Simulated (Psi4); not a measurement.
# HO2 (hydroperoxy): UHF/cc-pVDZ (sweep point 1)

Aim: the vertical ionisation energy of HO2 (hydroperoxy) at UHF/cc-pVDZ (sweep point 1), from 2 runs. Input form: a Python script.

The calculation is run with Psi4 1.11.

**What is known from experiment.**

Laser magnetic resonance on the gaseous radical gives the rotational constants. An early determination, taken from a reference work, has A = 20.358 ± 0.003 cm⁻¹, B = 1.1179 ± 0.0008 cm⁻¹ and C = 1.0567 ± 0.0005 cm⁻¹ [3].

Matrix-isolation spectroscopy gives the vibrational fundamentals. A reference work lists the O–H stretch at 3414 cm⁻¹, the bend at 1389 cm⁻¹ and the O–O stretch at 1101 cm⁻¹ [8]. Infrared spectra of carbon-doped solid argon at 10 K, irradiated with vacuum-ultraviolet light, show a band at 1388.5 cm⁻¹ that is assigned to HOO and labelled ν₁ [7]. Its position is that of the bend, usually numbered ν₂. The O–H stretch needs the most care in a comparison: a harmonic calculation on the free molecule should lie higher by roughly 250 cm⁻¹, mostly through anharmonicity, with a matrix shift of some 20 cm⁻¹ included.

Electron spectroscopy of the gas gives a vertical ionisation energy of 11.5 eV for the outermost valence shell [1]. Another reference work gives a first ionisation energy of 11.35 ± 0.01 eV [2]. The lower figure is what would be expected of an adiabatic threshold, so the two need not conflict.

Thermochemical compilations give the enthalpy of formation of the gas from the elements. One evaluation has 15.2 kJ/mol at 0 K and 12.3 kJ/mol at 298 K [4]. An older 298 K value of 13.8 ± 3.3 kJ/mol [6] agrees with the latter within its uncertainty, whereas another old value, 22.2 ± 8 kJ/mol [5], is too high. Zero-point motion raises the 0 K enthalpy by roughly 15 kJ/mol over a purely electronic reaction energy, because the radical holds more zero-point energy than the H₂ and O₂ from which it is formed.

Sources

[1] a printed reference work, on molecular photoionization in astrophysics and aeronomy
[2] a printed reference work, on ionisation energies of gas-phase atoms and small molecules
[3] a printed reference work, on laser magnetic resonance spectra of gaseous free radicals
[4] a printed reference work, on gas-phase enthalpies of formation of atmospheric species
[5] a printed reference work, on heats of formation of free radicals
[6] a printed reference work, on standard thermodynamic properties of minerals and gases
[7] "Laboratory experiments on the low temperature formation of carbonaceous grains in the ISM" (2017, arXiv:1710.08445)
[8] a printed reference work, on vibrational frequencies of small inorganic molecules

This is context; the session makes no direct comparison.

## (1) Starting point

HO2: 3 atoms, total charge 0, spin state doublet. SMILES: `[O]O`. Geometry: relaxed at PBE0-D4/def2-TZVP.

Bond lengths: O1–O2 1.309 Å, O2–H3 0.975 Å. Angles: O1–O2–H3 105.8°.

## (2) A single-point energy at UHF/cc-pVDZ (sweep point 1)

Contents of calc.py:

```python
import psi4

psi4.set_memory('1600 MB')
psi4.set_num_threads(1)
psi4.set_output_file('psi4.out', False)

molecule = psi4.geometry("""
0 2
O     -0.355150     0.941950    -0.088650
O     -0.244540    -0.359400    -0.172440
H      0.599690    -0.582550     0.261090
symmetry c1
""")

options = {'reference': 'uhf', 'puream': True, 'scf_type': 'pk', 'maxiter': 100}
psi4.set_options(options)

e_tot, wfn = psi4.energy("hf/cc-pVDZ", molecule=molecule, return_wfn=True)
print(f'hf/cc-pVDZ energy: {e_tot:.10f} Eh')
for k, v in sorted(psi4.core.scalar_variables().items()):
    print(f'{k:45s} {v:18.10f}')
```

Launch:

```
python calc.py
```

psi4.out, shortened:

```text
[...]
  Running in c1 symmetry.
[...]
  Nuclear repulsion =   32.530556905833272
[...]
  Multiplicity = 2
[...]
  Nalpha       = 9
  Nbeta        = 8
[...]
    Number of basis functions: 33
[...]
   @UHF iter   1:  -150.12539769621793   -7.16996e-01   9.16416e-03 DIIS/ADIIS
[...]
   @UHF iter  13:  -150.18784624271316   -4.06453e-09   7.51441e-07 DIIS
[...]
   @S^2 Observed:                7.587757758E-01
[...]
    Orbital Energies [Eh]
    ---------------------
    Alpha Occupied:
       1A    -20.678049     2A    -20.666434     3A     -1.585476
       4A     -1.197710     5A     -0.770508     6A     -0.752362
       7A     -0.671487     8A     -0.513441     9A     -0.510585
    Alpha Virtual:
      10A      0.173027    11A      0.367447    12A      0.781964
      13A      1.088925    14A      1.097642    15A      1.140147
      16A      1.161370    17A      1.196440    18A      1.262039
      19A      1.517687    20A      1.529225    21A      1.706056
      22A      2.006923    23A      2.367026    24A      2.457637
      25A      2.707055    26A      2.821689    27A      2.841549
[...]
  @UHF Final Energy:  -150.18784624271316
   => Energetics <=
    Nuclear Repulsion Energy =             32.5305569058332722
    One-Electron Energy =                -271.7336472048572205
    Two-Electron Energy =                  89.0152440563107916
    Total Energy =                       -150.1878462427131637
  UHF NO Occupations:
  HONO-2 :    7  A 1.9982110
  HONO-1 :    8  A 1.9981594
[...]
 Multipole Moments:
 ------------------------------------------------------------------------------------
     Multipole            Electronic (a.u.)      Nuclear  (a.u.)        Total (a.u.)
 ------------------------------------------------------------------------------------
 L = 1.  Multiply by 2.5417464519 to convert [e a0] to [Debye]
 Dipole X            :         -0.1508278            0.8880226            0.7371948
 Dipole Y            :          0.4557863           -0.7976444           -0.3418581
 Dipole Z            :         -0.0000000           -0.0000000           -0.0000000
 Magnitude           :                                                    0.8126027
[...]
```

The script printed:

```text
hf/cc-pVDZ energy: -150.1878462427 Eh
CURRENT ENERGY                                   -150.1878462427
CURRENT REFERENCE ENERGY                         -150.1878462427
DD SOLVATION ENERGY                                 0.0000000000
HF KINETIC ENERGY                                 150.2293677675
HF POTENTIAL ENERGY                              -300.4172140102
HF TOTAL ENERGY                                  -150.1878462427
HF VIRIAL RATIO                                     1.9997236125
NUCLEAR REPULSION ENERGY                           32.5305569058
ONE-ELECTRON ENERGY                              -271.7336472049
PCM POLARIZATION ENERGY                             0.0000000000
PE ENERGY                                           0.0000000000
SCF ITERATION ENERGY                             -150.1878462427
SCF ITERATIONS                                     13.0000000000
SCF TOTAL ENERGY                                 -150.1878462427
TWO-ELECTRON ENERGY                                89.0152440563
```

Run time: 2.6 s. Hardware: 1 thread of Intel Xeon at 2.70GHz, shared host; peak memory 0.2 GiB.

## (3) The singlet cation at the same level

Contents of job.py:

```python
import psi4

psi4.set_memory(1600000000)
psi4.set_num_threads(1)
psi4.set_output_file('ho2.out', False)

geom = psi4.geometry("""
1 1
O     -0.355150     0.941950    -0.088650
O     -0.244540    -0.359400    -0.172440
H      0.599690    -0.582550     0.261090
units angstrom
symmetry c1
""")

psi4.set_options({
    'basis': 'cc-pVDZ',
    'reference': 'rhf',
    'puream': True,
    'scf_type': 'pk',
})

e = psi4.energy("hf")
print(f'total energy {e:.8f} hartree = {e * 27.211386:.5f} eV')
```

Launch:

```
python job.py
```

ho2.out, shortened:

```text
[...]
  Running in c1 symmetry.
[...]
  Nuclear repulsion =   32.530556905833272
[...]
  Multiplicity = 1
[...]
  Nalpha       = 8
  Nbeta        = 8
[...]
    Number of basis functions: 33
[...]
   @RHF iter   1:  -149.63503159697891   -2.26630e-01   1.32311e-02 DIIS/ADIIS
[...]
   @RHF iter  10:  -149.72000889210221   -2.48463e-09   4.55192e-07 DIIS
[...]
    Orbital Energies [Eh]
    ---------------------
    Doubly Occupied:
       1A    -21.205701     2A    -21.162913     3A     -2.010143
       4A     -1.587202     5A     -1.205506     6A     -1.110551
       7A     -1.012738     8A     -0.954339
[...]
  @RHF Final Energy:  -149.72000889210221
   => Energetics <=
    Nuclear Repulsion Energy =             32.5305569058332722
    One-Electron Energy =                -264.0029518200440748
    Two-Electron Energy =                  81.7523860221086096
    Total Energy =                       -149.7200088921022143
[...]
 Multipole Moments:
 ------------------------------------------------------------------------------------
     Multipole            Electronic (a.u.)      Nuclear  (a.u.)        Total (a.u.)
 ------------------------------------------------------------------------------------
 L = 1.  Multiply by 2.5417464519 to convert [e a0] to [Debye]
 Dipole X            :         -0.0083583            0.8880226            0.8796643
 Dipole Y            :          0.4423836           -0.7976444           -0.3552608
 Dipole Z            :         -0.0000000           -0.0000000           -0.0000000
 Magnitude           :                                                    0.9486936
[...]
```

The script printed:

```text
total energy -149.72000889 hartree = -4074.08895 eV
```

Run time: 2.8 s. Hardware: 1 thread of Intel Xeon at 2.70GHz, shared host; peak memory 0.2 GiB.

## (4) What came out

Level: UHF/cc-pVDZ (sweep point 1).

| quantity | value |
| --- | --- |
| doublet HO2: total energy | -150.18785 Eh |
| doublet HO2: dipole moment | 2.07 D |
| doublet HO2: HOMO energy (highest over α and β) | -12.93 eV |
| doublet HO2: LUMO energy (lowest over α and β) | 3.86 eV |
| doublet HO2: ⟨S²⟩ | 0.759 |
| singlet cation: total energy | -149.72001 Eh |
| singlet cation: HOMO energy | -25.97 eV |
| singlet cation: LUMO energy | -10.75 eV |
| singlet cation: HOMO–LUMO gap | 15.22 eV |
| vertical ionisation energy (to the singlet cation) | 12.731 eV |

In words: The vertical ionisation energy comes to 12.73 eV (294 kcal/mol). Only the singlet of the ionised species was computed; a triplet could lie lower.
